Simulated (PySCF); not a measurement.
# quartet NO2 at 6 levels

We compute a comparison of 6 runs (UHF/STO-3G, UHF/3-21G, UB3LYP/6-31G*, UCAM-B3LYP/cc-pVTZ, USVWN5/cc-pVTZ, UTPSS/cc-pVTZ) of quartet NO2. The job is set up through a Python script.

The results are computed with PySCF 2.14.0.

3 further runs of the same task are left out: 3 set aside as unsound or not needed.

**What is known from experiment.**

Nitrogen dioxide is a bent molecule. In the gas phase, a compiled structure gives an N–O bond length of 1.188 ± 0.005 Å and an O–N–O angle of 134.10 ± 0.25° [4].

Its compiled enthalpy of formation from the elements, for the ideal gas at 0 K, is 8.59 ± 0.2 kcal/mol [1]. At 298 K, reference works give 34.23 ± 0.5 kJ/mol [2] and 7.93 kcal/mol [3]. The second of these is about 33 kJ/mol, so the two differ by roughly 1 kJ/mol, more than the uncertainty attached to the first. The molar heat capacity of the gas at constant volume is listed as 6.9 cal/(mol K) at room temperature [8].

The first adiabatic ionisation energy is 9.586 ± 0.002 eV [6] and the electron affinity 2.273 eV [7], both compiled values. The gas-phase proton affinity is tabulated as 591.0 kJ/mol [5]. For the oxygen 1s level, a compilation of gas-phase photoelectron data gives a binding energy of 541.3 eV [11].

The permanent electric dipole moment is listed as 0.316 × 10⁻¹⁸ esu cm, and the mean polarisability volume as 30.2 × 10⁻²⁵ cm³ [9].

In the near infrared, the ν₁+3ν₃ combination band of the main isotopologue, ¹⁶O¹⁴N¹⁶O, is centred at 5984.7 cm⁻¹, a value quoted from earlier work [10]. The same band of ¹⁸O¹⁴N¹⁸O was first observed at 5854 cm⁻¹, with a Fourier-transform spectrometer coupled to an optical cavity that lengthens the absorption path [10]. That measurement was made at room temperature on a gas mixture at a total pressure of 8.2 mbar, prepared by oxygen exchange between NO₂ and H₂¹⁸O [10]. Replacing both oxygen atoms thus lowers the band centre by about 131 cm⁻¹. Because of anharmonicity, both centres lie below the corresponding sums of harmonic wavenumbers.

Sources

[1] a printed reference work, on enthalpies of formation of small gas molecules
[2] a printed reference work, on thermodynamic properties of minerals and nitrogen compounds
[3] a printed reference work, on thermochemical properties of nickel, niobium and nitrogen compounds
[4] a printed reference work, on bond lengths and angles of inorganic molecules
[5] a printed reference work, on gas-phase proton affinities and ionisation energies
[6] a printed reference work, on ionisation energies of gas-phase atoms and small molecules
[7] a printed reference work, on electron affinities and ionization of atoms and molecules
[8] a printed reference work, on kinetic theory and specific heats of gases
[9] a printed reference work, on physical properties of adsorbate gases and vapors
[10] "Experimental observation of the ν1+3ν3 combination bands of 16O14N18O and 18O14N18O in the near infrared spectral region" (2024, doi:10.1016/j.heliyon.2024.e24853)
[11] a printed reference work, on core-level binding energies from photoelectron spectroscopy

The runs below aren't set against these values.

## 1. The system as given

NO2 has 3 atoms, charge 0, and is taken as a quartet. SMILES of the parent species: `[O]N=O`. Geometry: relaxed at PBE0-D4/def2-TZVP. That shape belongs to the parent species and isn't relaxed for this state.

Bond lengths: O1–N2 1.183 Å, N2–O3 1.183 Å. Angles: O1–N2–O3 134.8°.

## 2. A single-point energy at UHF/STO-3G (run 1)

The input, calc.py:

```python
from pyscf import gto

molecule = gto.Mole()
molecule.atom = [
    ('O', (0.209760, -1.082190, 0.000620)),
    ('N', (-0.265470, -0.009110, -0.145890)),
    ('O', (0.055690, 1.091300, 0.145270)),
]
molecule.spin = 3
molecule.verbose = 4
molecule.max_memory = 1860
molecule.charge = 0
molecule.basis = 'sto-3g'
molecule.build()

hf = molecule.UHF()
hf.conv_tol = 1e-10
hf.kernel()
if not hf.converged:
    hf = hf.newton().run(hf.mo_coeff, hf.mo_occ)

energy = hf.e_tot
print(f'total energy: {energy:.8f} hartree')
```

Launch:

```bash
$ OMP_NUM_THREADS=1 python calc.py
```

Output:

```text
PySCF version 2.14.0

[... 38 lines left out ...]
WARN: HOMO 0.0911022906687441 >= LUMO -0.3548945632652
[... 50 lines left out ...]
converged SCF energy = -201.217276777945  <S^2> = 3.759661  2S+1 = 4.0048276
total energy: -201.21727678 hartree
```

Run time: 0.56 s. Hardware: 1 thread of Arm Neoverse V2, shared host; peak memory 0.12 GiB.

## 3. The energy at UHF/3-21G (run 2)

The input, run.py:

```python
from pyscf import gto

mol = gto.Mole()
mol.atom = '''
O        0.209760      -1.082190       0.000620
N       -0.265470      -0.009110      -0.145890
O        0.055690       1.091300       0.145270
'''
mol.max_memory = 1860
mol.spin = 3
mol.charge = 0
mol.basis = '3-21g'
mol.verbose = 3
mol.build()

calc0 = mol.UHF()
calc0.conv_tol = 1e-10
calc0.kernel()
if not calc0.converged:
    calc0 = calc0.newton().run(calc0.mo_coeff, calc0.mo_occ)

energy = calc0.e_tot
print(f'total energy: {energy:.8f} hartree')
```

Launch:

```bash
$ OMP_NUM_THREADS=1 python run.py
```

Output:

```text
WARN: HOMO 0.0321819564992487 >= LUMO -0.410582695020179

converged SCF energy = -202.761482189734  <S^2> = 3.7746746  2S+1 = 4.0123183
total energy: -202.76148219 hartree
```

Wall time 0.56 s (1 thread of Arm Neoverse V2, shared host); peak memory 0.12 GiB.

Runs 3 to 5 aren't shown in full; the table further down has their settings and results.

## 4. A single-point energy at UTPSS/cc-pVTZ (run 6)

The input, job.py:

```python
from pyscf import gto, dft

mol = gto.Mole()
mol.atom = 'O 0.209760 -1.082190 0.000620; N -0.265470 -0.009110 -0.145890; O 0.055690 1.091300 0.145270'
mol.basis = 'cc-pvtz'
mol.verbose = 4
mol.max_memory = 1860
mol.spin = 3
mol.charge = 0
mol.build()

calc0 = dft.UKS(mol)
calc0.xc = 'tpss'
calc0.grids.level = 5
calc0.conv_tol = 1e-10
calc0.kernel()
if not calc0.converged:
    calc0 = calc0.newton().run(calc0.mo_coeff, calc0.mo_occ)

energy = calc0.e_tot
print('E(%s) = %.9f' % ('TPSS', energy))
```

Launch:

```bash
$ OMP_NUM_THREADS=1 python job.py
```

Output:

```text
PySCF version 2.14.0

[... 59 lines left out ...]
[... the frontier-level lines of each cycle are left out ...]
[... 11 lines left out ...]
[... 11 lines left out ...]
[... 11 lines left out ...]
[... 11 lines left out ...]
[... 1 line left out ...]
cycle= 10 E= -205.020341728447  delta_E= -1.95e-09  |g|= 3.83e-06  |ddm|= 6.8e-05


cycle= 11 E= -205.020341728453  delta_E= -6.71e-12  |g|= 1.18e-06  |ddm|= 3.64e-06


Extra cycle  E= -205.020341728452  delta_E= 1.82e-12  |g|= 2.06e-06  |ddm|= 1.9e-06
converged SCF energy = -205.020341728452  <S^2> = 3.7570135  2S+1 = 4.0035052
E(TPSS) = -205.020341728
```

Run time: 32 s. Hardware: 1 thread of Arm Neoverse V2, shared host; peak memory 0.49 GiB.

## 5. Overview of the runs

| run | level | integration grid | energy (Eh) | dipole moment (D) | HOMO energy (eV) | ⟨S²⟩ | wall time |
| --- | --- | --- | --- | --- | --- | --- | --- |
| 1 | UHF/STO-3G | – | -201.217277 | 0.50 | -7.50 | 3.760 | 0.56 s |
| 2 | UHF/3-21G | – | -202.761482 | 0.18 | -10.50 | 3.775 | 0.56 s |
| 3 | UB3LYP/6-31G* (spherical functions) | 5 | -204.901176 | 0.05 | -4.62 | 3.758 | 5.7 s |
| 4 | UCAM-B3LYP/cc-pVTZ | 5 | -204.924791 | 0.07 | -6.74 | 3.761 | 21 s |
| 5 | USVWN5/cc-pVTZ | 5 | -203.504141 | 0.11 | -3.36 | 3.754 | 9 s |
| 6 | UTPSS/cc-pVTZ | 5 | -205.020342 | 0.08 | -3.37 | 3.757 | 32 s |

## 6. Summary of results

```
                                 quantity          value
                      run 6: total energy  -205.02034 Eh
                     run 6: dipole moment         0.08 D
run 6: HOMO energy (highest over α and β)       -3.37 eV
                              run 6: ⟨S²⟩          3.757
```

What this shows: The dipole moment (its size) runs from 0.05 D (UB3LYP/6-31G*) to 0.50 D (UHF/STO-3G). The two ends differ in method and basis. The two dipoles point in opposite directions. Totals of different functionals can't be ranked against each other. In run 1 the basis is minimal, so the values are rough. All runs together took 69 s, the longest 32 s.
